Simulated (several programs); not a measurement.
What each method gives for CaO (Fm-3m)

Measured values to be reproduced:
- volume: 13.89 Å³ an atom (from the lattice constants; cubic cell edge; a printed reference work on elastic constants of cubic ceramic crystals)

CaO (from a published structure), relaxed with r2SCAN in the unnamed code, was computed with several methods. Space group Fm-3m (No. 225), cubic; conventional cell a = 4.795 Å, 13.78 Å³ an atom. Ca has 6 O at 2.40 Å; O has 6 Ca at 2.40 Å. Spin-unpolarised calculation; the starting structure is a published one, and the numbers are computed.

```xyz
2
Lattice="0.0000 2.3975 2.3975 2.3975 0.0000 2.3975 2.3975 2.3975 0.0000" Properties=species:S:1:pos:R:3 pbc="T T T"
Ca    0.0000    0.0000    0.0000
O     2.3975    2.3975    2.3975
```

Gaps and times are for a single point on this cell; volume and bulk modulus come from each method's own relaxation or energy curve at fixed shape. Times are rough, from shared hosts (AMD EPYC 7R43 64-Core Processor; Arm Neoverse V1; NVIDIA H100 80GB HBM3), and each method has its own mesh and cell size. A dagger marks a closed or tiny gap in a crystal that DFT finds insulating: a failure of the method or a wrong SCF state. PM7 (MOPAC), GFN1-xTB (tblite), GFN2-xTB (tblite) treat a cluster of cells at its zone centre, which samples few k points: where these miss a band edge, the gap comes out too large for that reason alone. Gaps from k meshes are read at a limited set of points (mesh, symmetry points, PBE's band edges), so each method's own least gap may be somewhat smaller. xTB and the PM methods were fitted mostly to molecules, and can miss a solid's gap by electronvolts. Minimal bases can be far off for gaps. Times of the plane-wave ladder aren't listed, since it ran on unlike processors and cards. GLLB-SC's gap includes the derivative discontinuity. G0W0 is at finite bands, cutoff and mesh. d marks a direct gap, i an indirect one (no mark: not told apart), a dash a value that wasn't computed or didn't pass its checks.

| method | kind | gap (eV) | own volume (Å³/atom) | bulk modulus (GPa) | atoms computed | processor time |
| --- | --- | --- | --- | --- | --- | --- |
| PBEsol | semilocal | – | 13.54 | – | 2 | – |
| light PBE (260 eV and a coarse mesh) | light plane-wave | 3.62 i | – | – | 2 | 0.49 s |
| LDA | semilocal | 3.48 i | 13.04 | – | 2 | – |
| PBE | semilocal | 3.65 i | 14.09 | 105 | 2 | – |
| r2SCAN | semilocal | 4.20 i | 13.78 | 117 | 2 | – |
| GLLB-SC (GPAW) | model potential | 7.43 | – | – | 2 | – |
| GFN1-xTB (tblite) | tight binding | 0.00† | – | – | cluster | – |
| PBE/SZV (CP2K) | small basis | 1.15 d | – | – | 2 | – |
| GFN2-xTB (tblite) | tight binding | 0.12† | – | – | cluster | – |
| G0W0@LDA (140 eV screening cutoff) | many-body | 5.86 | – | – | 2 | – |
| PBE/DZVP (CP2K) | small basis | 3.54 i | 14.31 | 101 | 2 | – |
| PBE/single zeta (GPAW) | small basis | 3.44 i | – | – | 2 | – |
| G0W0@r2SCAN (180 eV screening cutoff) | many-body | 6.17 | – | – | 2 | – |
| HSE06 | hybrid | 5.31 i | 13.81 | – | 2 | – |
| PBE0 | hybrid | 6.05 i | – | – | 2 | – |
| Hartree-Fock | exact exchange | 13.98 i | – | – | 2 | – |
| DDH-PBE0 | hybrid | 6.19 i | – | – | 2 | – |
| G0W0@PBE (260 eV screening cutoff) | many-body | 6.00 | – | – | 2 | – |
| r2SCAN0 | hybrid | 6.43 i | – | – | 2 | – |
| G0W0@PBE0 (180 eV screening cutoff) | many-body | 6.85 | – | – | 2 | – |
| G0W0@HSE06 (180 eV screening cutoff) | many-body | 6.61 | – | – | 2 | – |
| PM7 (MOPAC) | semi-empirical | 2.99 | – | – | cluster | – |

Against HSE06 (5.31 eV) and with closed or daggered gaps left aside, the nearest gap at the points sampled is that of G0W0@LDA (140 eV screening cutoff) (+0.55 eV) and the farthest that of Hartree-Fock (+8.67 eV). HSE06 is only a yardstick of convenience: for gaps this wide it usually falls short of measured ones, so a larger value can be the better one.

Volumes against r2SCAN's: PBEsol -1.7 %, LDA -5.4 %, PBE +2.2 %, PBE/DZVP (CP2K) +3.8 %, HSE06 +0.2 %.

Comparison with experiment:
- Volume, measured 13.89 Å³ an atom: PBEsol -2.5 %, LDA -6.1 %, PBE +1.4 %, r2SCAN -0.7 %, PBE/DZVP (CP2K) +3.1 %, HSE06 -0.5 %.
The calculations are for a static lattice; samples hold vibrations, temperature and, in optical gaps, excitons. A measured value is shown where most reports agree with it, and only for the quantities listed.
